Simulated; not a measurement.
**InP: relaxation and set-up runs**

Aim: relax InP, then run the references that a scan would need.

The COD entry's cell or inner coordinates are ideal or old and differ from later refinements, so a difference from it is no clean test against experiment.

Method: DFT PBE, scalar-relativistic, plane waves, PAW.

**Experimental background.**

A printed reference work, data compilation reports, for a bulk crystal of InP at 291.15 K: lattice constant a 5.86875 Å.

The results are compared with them further down.

### Step 1. Starting point

Symmetry: F-43m, No. 216, cubic system. The conventional cell has a = 5.861 Å, b = 5.861 Å, c = 5.861 Å, α = 90.00°, β = 90.00°, γ = 90.00°. In (site symmetry -43m) is surrounded by 4 P at 2.54 Å. P (site symmetry -43m) is surrounded by 4 In at 2.54 Å.

As a file:

```
In P
1.0
     0.00000    2.93050    2.93050
     2.93050    0.00000    2.93050
     2.93050    2.93050    0.00000
In P
1 1
Direct
  0.00000 0.00000 0.00000
  0.75000 0.75000 0.75000
```

The structure comes from the Crystallography Open Database.

### Step 2. Quick check of gap, pressure and forces

The input, input.yaml:

```yaml
crystal:
  lattice:
    - [0.0, 2.9305, 2.9305]
    - [2.9305, 0.0, 2.9305]
    - [2.9305, 2.9305, 0.0]
  atoms:
    - { symbol: In, position: [0.0, 0.0, 0.0] }
    - { symbol: P, position: [0.75, 0.75, 0.75] }
basis:
  ecutwfc: 420
kpoints:
  mp_grid: { grid: [6, 6, 6] }
hamiltonian:
  xc: pbe
  pseudopotentials: { kind: paw, paw: { folder: soft_1 } }
scf:
  occupations: { method: gaussian, width: 0.1 }
output:
  forces: true
  stress: true
  eigenvalues: true
```

On the command line:

```sh
> dft run input.yaml --threads 2 --pin off --max-ram 6144MiB --backend cpu --events-out ev --progress --plain --runs-dir out
```

Log (excerpt; [...] marks lines left out):

```text
Warning: RAYON_NUM_THREADS=2 ignored (pool sized by the plan → 2); use --threads N
[...]
Pseudopotentials: kind: paw
Pseudopotential: In, paw, valence charge 13, recommended cutoff 420 eV (normal), <dir>
Pseudopotential: P, paw, valence charge 5, recommended cutoff 420 eV (normal), <dir>
Functional definition: PBE
[...]
Crystal: 2 atoms, lattice volume = 50.333 Å³
Basis set: ecut = 420 eV, 941 PW (Γ), exchange–correlation on 60×60×60 points (8 copies of the dense FFT grid, shifted against one another)
Bands: 13, of which v1, the nominal top of the filled ones, is band 9 counted from 1 (8 counted from 0)
Symmetry: 24 space group operations
Space group: F-43m (ITA 216), of the structure as read, at distance tolerance 3.7e-5 Å
k-points: 16 of 216 (time reversal used)
[...]
SCF iter   1: F=—  HF=-6354.268645 eV  |F-HF|=—  |Δ(HF+E_count)|=         —  Δρ=3.50e-2  dr2=8.89e-1  ethr=3.10e-3  ⟨swp⟩=6.2  Hψ=1460  notcnv=0
[...]
SCF iter   7: F=-6354.038215 eV  HF=-6354.038215 eV  |F-HF|=3.42e-9  |Δ(HF+E_count)|=   2.21e-8  Δρ=3.02e-6  dr2=3.14e-9  ethr=5.56e-10  ⟨swp⟩=7.1  Hψ=1166  notcnv=0
[...]
SCF converged after 7 iterations
Free energy (F): -6354.038215 eV
[...]
E sigma→0 (E₀):  -6354.038215 eV
Fermi energy:    7.399725 eV
[...]
--- Forces (eV/Å), atoms counted from 1 ---
  atom   1  In    -0.00000000     0.00000000    -0.00000000
  atom   2  P      0.00000000    -0.00000000    -0.00000000
[...]
--- Stress (GPa, compression-positive) ---
        3.347722       0.000000      -0.000000
       -0.000000       3.347722       0.000000
       -0.000000       0.000000       3.347722
  P = ⅓ Tr σ = 3.3477 GPa (33.477 kbar)
--- Band table (eV; the first three rows and the last of 16) ---
  k-point 0: bands = ["-7.1559", "-7.1559", "-7.1559", "-7.0042", "-7.0042", "-4.4810", "7.0364", "7.0364", "7.0364", "7.7482", "11.1212", "11.1212", "11.1212"]
[...]
```

Wall time 0.28 s (2 threads of AMD EPYC 9R45 (Zen 5), shared host); peak memory 0.35 GiB.

Read-out: pressure 3.3 GPa, largest force 0.00 eV/Å, gap on this mesh 0.71 eV. By this gap the next run takes a mesh of 8×8×8 and a smearing of 0.02 eV.

### Step 3. The relaxation

Changes to input.yaml since step 2:

```diff
@@ -11,3 +11,3 @@
 kpoints:
-  mp_grid: { grid: [6, 6, 6] }
+  mp_grid: { grid: [8, 8, 8] }
 hamiltonian:
@@ -16,3 +16,3 @@
 scf:
-  occupations: { method: gaussian, width: 0.1 }
+  occupations: { method: gaussian, width: 0.02 }
 output:
@@ -21 +21,6 @@
   eigenvalues: true
+relax:
+  adjacent_minimum: "off"
+  f_tol: 0.005
+  max_steps: 80
+  cell: { stress_tol: 0.05 }
```

On the command line:

```sh
> dft run input.yaml --threads 2 --pin off --max-ram 6144MiB --backend cpu --events-out ev --progress --plain --runs-dir out
```

Log:

```text
Warning: RAYON_NUM_THREADS=2 ignored (pool sized by the plan → 2); use --threads N
Engine: dft, x86_64-unknown-linux-gnu
Pseudopotentials: kind: paw
Pseudopotential: In, paw, valence charge 13, recommended cutoff 420 eV (normal), <dir>
Pseudopotential: P, paw, valence charge 5, recommended cutoff 420 eV (normal), <dir>
Functional definition: PBE
  parameter kappa = 0.804
  parameter beta = 0.06672455060314922
  exchange = pbe_x(kappa = kappa, mu = beta*pi^2/3)
  correlation = pbe_c(beta = beta)
Crystal: 2 atoms, lattice volume = 50.333 Å³
Basis set: ecut = 420 eV, 941 PW (Γ), exchange–correlation on 60×60×60 points (8 copies of the dense FFT grid, shifted against one another)
Bands: 13, of which v1, the nominal top of the filled ones, is band 9 counted from 1 (8 counted from 0)
Symmetry: 24 space group operations
Space group: F-43m (ITA 216), of the structure as read, at distance tolerance 3.7e-5 Å
k-points: 29 of 512 (time reversal used)
Non-local potential: In, projectors of the file, l = 0: 2, l = 1: 2, l = 2: 2, l = 3: 1
Non-local potential: P, projectors of the file, l = 0: 2, l = 1: 2, l = 2: 1
PAW form: soft (Blöchl's): semilocal exchange-correlation on the pseudo side does not see the compensation charge
PAW one-centre angular grid: In, 590 points (default); XC on 64 Gauss nodes
PAW one-centre angular grid: P, 110 points (default); XC on 64 Gauss nodes
Initial density: superposition of atomic densities (chi_scale 0.1, normalization cell, long waves kept (reshape's long-wave potential 0.00 eV rms))
Initial wavefunctions: pseudopotential atomic-orbital guess
Functional: x = pbe(κ = 0.804, μ = 0.2195149727645171), c = pbe(β = 0.06672455060314922)
SCF iter   1: F=—  HF=-6354.276075 eV  |F-HF|=—  |Δ(HF+E_count)|=         —  Δρ=3.48e-2  dr2=8.79e-1  ethr=3.10e-3  ⟨swp⟩=6.6  Hψ=2643  notcnv=0
preconditioner: auto → none  [insulator: Δε(μ)=0.994 eV  Ē_g=14.497 eV  σ=0.020 eV  W_gap=1.00  n_scr=14 (ndim 8)  ℏωp=22.2 eV  f_vac=0.000  D(μ)=0.00/eV (n_scr^D=0)  ε∞_Penn≈3.3]
SCF iter   2: F=—  HF=-6354.057163 eV  |F-HF|=—  |Δ(HF+E_count)|=   2.19e-1  Δρ=1.59e-2  dr2=8.98e-2  ethr=3.10e-3  ⟨swp⟩=3.2  Hψ=917  notcnv=0
SCF iter   3: F=—  HF=-6354.048757 eV  |F-HF|=—  |Δ(HF+E_count)|=   8.41e-3  Δρ=6.30e-3  dr2=1.45e-2  ethr=4.99e-4  ⟨swp⟩=2.6  Hψ=665  notcnv=0
SCF iter   4: F=—  HF=-6354.048951 eV  |F-HF|=—  |Δ(HF+E_count)|=   1.95e-4  Δρ=1.05e-3  dr2=3.82e-4  ethr=8.06e-5  ⟨swp⟩=3.7  Hψ=780  notcnv=0
SCF iter   5: F=—  HF=-6354.048866 eV  |F-HF|=—  |Δ(HF+E_count)|=   8.48e-5  Δρ=2.35e-4  dr2=1.28e-5  ethr=2.12e-6  ⟨swp⟩=2.0  Hψ=650  notcnv=0
SCF iter   6: F=—  HF=-6354.048884 eV  |F-HF|=—  |Δ(HF+E_count)|=   1.73e-5  Δρ=2.71e-5  dr2=2.51e-7  ethr=7.10e-8  ⟨swp⟩=3.0  Hψ=656  notcnv=0
SCF iter   7: F=-6354.048884 eV  HF=-6354.048884 eV  |F-HF|=9.25e-10  |Δ(HF+E_count)|=   5.75e-8  Δρ=2.97e-6  dr2=4.13e-9  ethr=5.56e-10  ⟨swp⟩=7.5  Hψ=2051  notcnv=0
SCF 1 converged in 7 iterations: F = -6354.048884 eV  dr2 = 4.13e-9
relax step   1: F+E_penalty+E_count = -6354.04888379 eV  Δ(F+E_penalty+E_count) = +0.000e0 eV  max|allowed force component| = 2.128e-16 eV/Å  Δτ_max = 0.0000 Å  P = +3.347 GPa  Ω = 50.333 Å³  (7 SCF iters, dr2 threshold 1.00e-7 eV, accepted)
Crystal: 2 atoms, lattice volume = 53.217 Å³
Basis set: ecut = 420 eV, 1037 PW (Γ), exchange–correlation on 60×60×60 points (8 copies of the dense FFT grid, shifted against one another)
Initial density: handed on by an earlier stage of this run
Initial wavefunctions: those handed on with the density
iter 1 solved again at ethr=3.49e-5 eV; its pass at ethr=3.10e-3 eV (dr2=6.27e-3 eV) is discarded
SCF iter   1: F=—  HF=-6354.075152 eV  |F-HF|=—  |Δ(HF+E_count)|=         —  Δρ=2.43e-3  dr2=6.05e-3  ethr=3.49e-5  ⟨swp⟩=2.0  Hψ=2998  notcnv=0
preconditioner: auto → none  [insulator: Δε(μ)=0.392 eV  Ē_g=14.525 eV  σ=0.020 eV  W_gap=1.00  n_scr=14 (ndim 8)  ℏωp=21.6 eV  f_vac=0.030  D(μ)=0.00/eV (n_scr^D=0)  ε∞_Penn≈3.2]
SCF iter   2: F=—  HF=-6354.073849 eV  |F-HF|=—  |Δ(HF+E_count)|=   1.30e-3  Δρ=9.26e-4  dr2=4.96e-4  ethr=3.36e-5  ⟨swp⟩=2.5  Hψ=630  notcnv=0
SCF iter   3: F=—  HF=-6354.073867 eV  |F-HF|=—  |Δ(HF+E_count)|=   1.81e-5  Δρ=3.89e-4  dr2=8.26e-5  ethr=2.76e-6  ⟨swp⟩=3.0  Hψ=655  notcnv=0
SCF iter   4: F=—  HF=-6354.073908 eV  |F-HF|=—  |Δ(HF+E_count)|=   4.09e-5  Δρ=2.00e-4  dr2=2.22e-5  ethr=4.59e-7  ⟨swp⟩=2.9  Hψ=666  notcnv=0
SCF iter   5: F=—  HF=-6354.073914 eV  |F-HF|=—  |Δ(HF+E_count)|=   6.19e-6  Δρ=4.33e-5  dr2=1.04e-6  ethr=1.23e-7  ⟨swp⟩=3.0  Hψ=665  notcnv=0
SCF iter   6: F=-6354.073915 eV  HF=-6354.073915 eV  |F-HF|=1.12e-8  |Δ(HF+E_count)|=   9.21e-7  Δρ=4.32e-6  dr2=1.36e-8  ethr=1.11e-9  ⟨swp⟩=7.9  Hψ=2110  notcnv=0
SCF 2 converged in 6 iterations: F = -6354.073915 eV  dr2 = 1.36e-8
relax step   2: F+E_penalty+E_count = -6354.07391518 eV  Δ(F+E_penalty+E_count) = -2.503e-2 eV  max|allowed force component| = 9.021e-17 eV/Å  Δτ_max = 0.0000 Å  P = -0.340 GPa  Ω = 53.217 Å³  energy of the carried Pulay correction = -3.133e-4 eV  (6 SCF iters, dr2 threshold 2.00e-7 eV, accepted)
Crystal: 2 atoms, lattice volume = 52.937 Å³
iter 1 solved again at ethr=2.65e-7 eV; its pass at ethr=3.10e-3 eV (dr2=4.77e-5 eV) is discarded
SCF iter   1: F=—  HF=-6354.074282 eV  |F-HF|=—  |Δ(HF+E_count)|=         —  Δρ=2.21e-4  dr2=4.90e-5  ethr=2.65e-7  ⟨swp⟩=2.8  Hψ=2811  notcnv=0
preconditioner: auto → none  [insulator: Δε(μ)=0.440 eV  Ē_g=14.529 eV  σ=0.020 eV  W_gap=1.00  n_scr=14 (ndim 8)  ℏωp=21.7 eV  f_vac=0.019  D(μ)=0.00/eV (n_scr^D=0)  ε∞_Penn≈3.2]
SCF iter   2: F=—  HF=-6354.074269 eV  |F-HF|=—  |Δ(HF+E_count)|=   1.26e-5  Δρ=8.45e-5  dr2=4.01e-6  ethr=2.65e-7  ⟨swp⟩=2.0  Hψ=486  notcnv=0
SCF iter   3: F=—  HF=-6354.074269 eV  |F-HF|=—  |Δ(HF+E_count)|=   4.29e-8  Δρ=3.51e-5  dr2=6.46e-7  ethr=2.23e-8  ⟨swp⟩=3.0  Hψ=644  notcnv=0
SCF iter   4: F=-6354.074270 eV  HF=-6354.074270 eV  |F-HF|=1.01e-8  |Δ(HF+E_count)|=   2.70e-7  Δρ=1.81e-5  dr2=1.74e-7  ethr=1.11e-9  ⟨swp⟩=6.1  Hψ=1906  notcnv=0
SCF 3 converged in 4 iterations: F = -6354.074270 eV  dr2 = 1.74e-7
relax step   3: F+E_penalty+E_count = -6354.07426960 eV  Δ(F+E_penalty+E_count) = -3.544e-4 eV  max|allowed force component| = 7.401e-17 eV/Å  Δτ_max = 0.0000 Å  P = -0.030 GPa  Ω = 52.937 Å³  energy of the carried Pulay correction = -2.837e-4 eV  (4 SCF iters, dr2 threshold 2.00e-7 eV, accepted)
Initial wavefunctions: pseudopotential atomic-orbital guess (no wavefunctions were taken with the density)
iter 1 solved again at ethr=1.01e-6 eV; its pass at ethr=3.10e-3 eV (dr2=1.81e-4 eV) is discarded
SCF iter   1: F=—  HF=-6354.074315 eV  |F-HF|=—  |Δ(HF+E_count)|=         —  Δρ=1.42e-4  dr2=5.97e-7  ethr=1.01e-6  ⟨swp⟩=3.5  Hψ=3809  notcnv=0
eigensolver tolerance schedule: the retry pair's looser diagonalisation over-reported the residual by 302.84 of it (diagonalisation noise at 0.11 of the residual, at the tolerance the schedule requests for it); recorded, not acted on — ethr = c·dr2/N_el stays at c = 1.0e-1
preconditioner: auto → none  [insulator: Δε(μ)=0.438 eV  Ē_g=14.530 eV  σ=0.020 eV  W_gap=1.00  n_scr=14 (ndim 8)  ℏωp=21.7 eV  f_vac=0.020  D(μ)=0.00/eV (n_scr^D=0)  ε∞_Penn≈3.2]
SCF iter   2: F=—  HF=-6354.074504 eV  |F-HF|=—  |Δ(HF+E_count)|=   1.89e-4  Δρ=7.10e-5  dr2=1.46e-7  ethr=3.31e-9  ⟨swp⟩=2.7  Hψ=655  notcnv=0
SCF iter   3: F=—  HF=-6354.074568 eV  |F-HF|=—  |Δ(HF+E_count)|=   6.35e-5  Δρ=9.86e-6  dr2=2.43e-8  ethr=8.13e-10  ⟨swp⟩=2.5  Hψ=560  notcnv=0
SCF iter   4: F=—  HF=-6354.074569 eV  |F-HF|=—  |Δ(HF+E_count)|=   8.81e-7  Δρ=2.42e-6  dr2=6.48e-10  ethr=1.35e-10  ⟨swp⟩=2.0  Hψ=638  notcnv=0
SCF iter   5: F=-6354.074569 eV  HF=-6354.074569 eV  |F-HF|=2.07e-10  |Δ(HF+E_count)|=   5.51e-8  Δρ=3.01e-7  dr2=1.84e-11  ethr=1.00e-12  ⟨swp⟩=6.2  Hψ=2235  notcnv=0
SCF 4 converged in 5 iterations: F = -6354.074569 eV  dr2 = 1.84e-11
relax step   4: F+E_penalty+E_count = -6354.07456885 eV  Δ(F+E_penalty+E_count) = -2.992e-4 eV  max|allowed force component| = 9.714e-17 eV/Å  Δτ_max = 0.0000 Å  P = -0.029 GPa  Ω = 52.937 Å³  stress off target by 2.94e-2 GPa  SCF on the basis re-selected at this cell (its energy is not comparable with the rows above)  (5 SCF iters)
basis re-selected at this cell: Δ(F+E_penalty+E_count) = -2.992e-4 eV, ΔP = +0.001 GPa vs the last step (what re-selecting the basis moved, of the pressure what is left beyond the Pulay correction that the steps carried, after the strain that the cell walked since its last selection, with what the two solves' SCF thresholds leave and, on support functions, any second-order correction that the steps lacked; it is no measure of the basis error at this ecutwfc). This SCF's stress stands 2.94e-2 GPa from its target on what of the cell is left free (relax.cell.stress_tol is 5.00e-2 GPa) and its largest allowed force component is 9.71e-17 eV/Å (relax.f_tol is 5.00e-3 eV/Å): within both
SCF converged after 5 iterations
Free energy (F): -6354.074569 eV
Harris-Foulkes:  -6354.074569 eV  (|F-HF|=2.07e-10)
Internal energy: -6354.074569 eV  (E = F + TS)
E sigma→0 (E₀):  -6354.074569 eV
Fermi energy:    6.625783 eV
--- Per-component energies (eV) ---
  E_band       = -60.661949
  E_kinetic    = 286.147799
  E_local      = -1361.332335  (includes V_loc(G=0)·N_el)
  E_nonlocal   = 359.524496
  E_hartree    = 545.127010
  E_xc         = -214.821105
  E_vxc        = -149.115769  (∫ρ·V_xc dr)
  E_paw        = -4768.362492  (= ΣΔE_a)
  E_vpaw       = -286.140248  (= ΣTr[D̂ρ^β])
  E_aug_tail   = 0.000141  (compensation charges beyond the density's cutoff)
  E_ewald      = -1200.358082
  E_smearing   = -0.000000  (= −TS)
  E_closure    = 0.000000  (closes the sum)
  Σ components = -6354.074569   (vs F -6354.074569, Δ=0.00e0)
--- Forces (eV/Å), atoms counted from 1 ---
  atom   1  In    -0.00000000     0.00000000     0.00000000
  atom   2  P      0.00000000    -0.00000000    -0.00000000
  max |Σ_I F_I| component: 1.06e-16 eV/Å
--- Stress (GPa, compression-positive) ---
       -0.029422       0.000000       0.000000
       -0.000000      -0.029422       0.000000
        0.000000       0.000000      -0.029422
  P = ⅓ Tr σ = -0.0294 GPa (-0.294 kbar)
--- Band table (eV; the first three rows and the last of 29) ---
  k-point 0: bands = ["-7.6879", "-7.6879", "-7.6879", "-7.5596", "-7.5596", "-4.7773", "6.4061", "6.4061", "6.4061", "6.8445", "10.4920", "10.4920", "10.4920"]
  k-point 1: bands = ["-7.7030", "-7.6816", "-7.6816", "-7.5595", "-7.5595", "-4.6129", "4.8554", "6.2356", "6.2356", "7.8624", "10.6054", "10.7516", "10.7516"]
  k-point 2: bands = ["-7.7381", "-7.6683", "-7.6683", "-7.5573", "-7.5573", "-4.1550", "3.0589", "5.8922", "5.8922", "8.0567", "11.1591", "11.1591", "11.5835"]
  k-point 28: bands = ["-7.8144", "-7.6376", "-7.6068", "-7.5763", "-7.5468", "-2.5541", "1.0086", "3.6598", "3.7152", "10.5792", "10.6910", "11.8468", "12.6113"]
--- Relaxed structure (3 steps of the walk, 3 accepted, 1 SCFs on fresh bases) ---
  F+E_penalty+E_count = -6354.07456885 eV   max|allowed force component| = 9.714e-17 eV/Å   (the final SCF, on the basis selected at the relaxed cell)
  cell:  # Å, volume = 52.9369 Å³
    - [1.1974124277304636e-33, 2.980182068644005, 2.980182068644005]
    - [2.980182068644005, 7.744965490001297e-33, 2.980182068644005]
    - [2.980182068644005, 2.980182068644005, 6.190877019968142e-33]
  atoms:
    - { symbol: In, position: [1.4567973758943429e-33, -1.6649112867363918e-33, -1.3144036474234674e-33] }
    - { symbol: P, position: [0.75, 0.75, 0.75] }
```

Run time: 1.6 s. Hardware: 2 threads of AMD EPYC 9R45 (Zen 5), shared host; peak memory 0.4 GiB.

Relaxation path:

```csv
step,energy from step 1 (eV/cell),largest force component (eV/Å),pressure (GPa),volume (Å³)
1,0.0000,0.0000,3.35,50.33
2,-0.0250,0.0000,-0.34,53.22
3,-0.0254,0.0000,-0.03,52.94
4,-0.0257,0.0000,-0.03,52.94
```

Step 1 is the start. Step 4 repeats the geometry before it on a plane-wave basis chosen anew for that cell, so its energy need not be comparable with the rows above.

Lengths and angles in the start's conventional setting:

|  | before | after | change |
| --- | --- | --- | --- |
| a (Å) | 5.861 | 5.960 | +1.7 % |
| b (Å) | 5.861 | 5.960 | +1.7 % |
| c (Å) | 5.861 | 5.960 | +1.7 % |
| volume (Å³/atom) | 25.17 | 26.47 | +5.2 % |
| shortest distance (Å) | 2.538 | 2.581 | +1.7 % |
| space group (0.01 Å) | F-43m | F-43m | same |

Forces and stress were held to the start's 24 operations: a distortion of lower symmetry was not tested.

### Step 4. Second relaxation, mesh chosen anew

Changes to input.yaml since step 3:

```diff
@@ -2,5 +2,5 @@
   lattice:
-    - [0.0, 2.9305, 2.9305]
-    - [2.9305, 0.0, 2.9305]
-    - [2.9305, 2.9305, 0.0]
+    - [0.0, 2.9801820686, 2.9801820686]
+    - [2.9801820686, 0.0, 2.9801820686]
+    - [2.9801820686, 2.9801820686, 0.0]
   atoms:
@@ -11,3 +11,3 @@
 kpoints:
-  mp_grid: { grid: [8, 8, 8] }
+  mp_grid: { grid: [10, 10, 10] }
 hamiltonian:
```

On the command line:

```sh
> dft run input.yaml --threads 2 --pin off --max-ram 6144MiB --backend cpu --events-out ev --progress --plain --runs-dir out
```

Log (excerpt; [...] marks lines left out):

```text
Warning: RAYON_NUM_THREADS=2 ignored (pool sized by the plan → 2); use --threads N
[...]
Pseudopotentials: kind: paw
Pseudopotential: In, paw, valence charge 13, recommended cutoff 420 eV (normal), <dir>
Pseudopotential: P, paw, valence charge 5, recommended cutoff 420 eV (normal), <dir>
Functional definition: PBE
[...]
Crystal: 2 atoms, lattice volume = 52.937 Å³
Basis set: ecut = 420 eV, 1037 PW (Γ), exchange–correlation on 60×60×60 points (8 copies of the dense FFT grid, shifted against one another)
Bands: 13, of which v1, the nominal top of the filled ones, is band 9 counted from 1 (8 counted from 0)
Symmetry: 24 space group operations
Space group: F-43m (ITA 216), of the structure as read, at distance tolerance 3.8e-5 Å
k-points: 47 of 1000 (time reversal used)
[...]
SCF iter   1: F=—  HF=-6354.283790 eV  |F-HF|=—  |Δ(HF+E_count)|=         —  Δρ=3.29e-2  dr2=8.35e-1  ethr=3.10e-3  ⟨swp⟩=6.7  Hψ=4299  notcnv=0
[...]
--- Forces (eV/Å), atoms counted from 1 ---
  atom   1  In    -0.00000000    -0.00000000     0.00000000
  atom   2  P      0.00000000    -0.00000000    -0.00000000
[...]
--- Stress (GPa, compression-positive) ---
       -0.020583       0.000000      -0.000000
        0.000000      -0.020583       0.000000
       -0.000000       0.000000      -0.020583
  P = ⅓ Tr σ = -0.0206 GPa (-0.206 kbar)
--- Band table (eV; the first three rows and the last of 47) ---
  k-point 0: bands = ["-7.6874", "-7.6874", "-7.6874", "-7.5591", "-7.5591", "-4.7785", "6.4048", "6.4048", "6.4048", "6.8437", "10.4916", "10.4916", "10.4916"]
[...]
--- Relaxed structure (1 steps of the walk, 1 accepted, 1 SCFs on fresh bases) ---
  F+E_penalty+E_count = -6354.07637228 eV   max|allowed force component| = 2.313e-16 eV/Å   (the final SCF, on the basis selected at the relaxed cell)
  cell:  # Å, volume = 52.9369 Å³
    - [0.0, 2.9801820686, 2.9801820686]
    - [2.9801820686, 0.0, 2.9801820686]
    - [2.9801820686, 2.9801820686, 0.0]
  atoms:
    - { symbol: In, position: [0.0, 0.0, 0.0] }
    - { symbol: P, position: [0.75, 0.75, 0.75] }
```

It took 1.2 s on 2 threads of AMD EPYC 9R45 (Zen 5), shared host; peak memory 0.41 GiB.

The steps of the relaxation:

```csv
step,E - E(step 1) (eV/cell),largest force component (eV/Å),pressure (GPa),volume (Å³)
1,0.0000,0.0000,-0.02,52.94
2,0.0000,0.0000,-0.02,52.94
```

Step 1 is the start. Step 2 repeats the geometry before it on a plane-wave basis chosen anew for that cell, so its energy need not be comparable with the rows above.

Lengths and angles in the start's conventional setting:

|  | before | after | change |
| --- | --- | --- | --- |
| a (Å) | 5.960 | 5.960 | 0.0 % |
| b (Å) | 5.960 | 5.960 | 0.0 % |
| c (Å) | 5.960 | 5.960 | 0.0 % |
| volume (Å³/atom) | 26.47 | 26.47 | 0.0 % |
| shortest distance (Å) | 2.581 | 2.581 | 0.0 % |
| space group (0.01 Å) | F-43m | F-43m | same |

The run keeps the 24 symmetry operations of the start, so it could not have lowered the symmetry.

(Continued in part 2 of 2.)
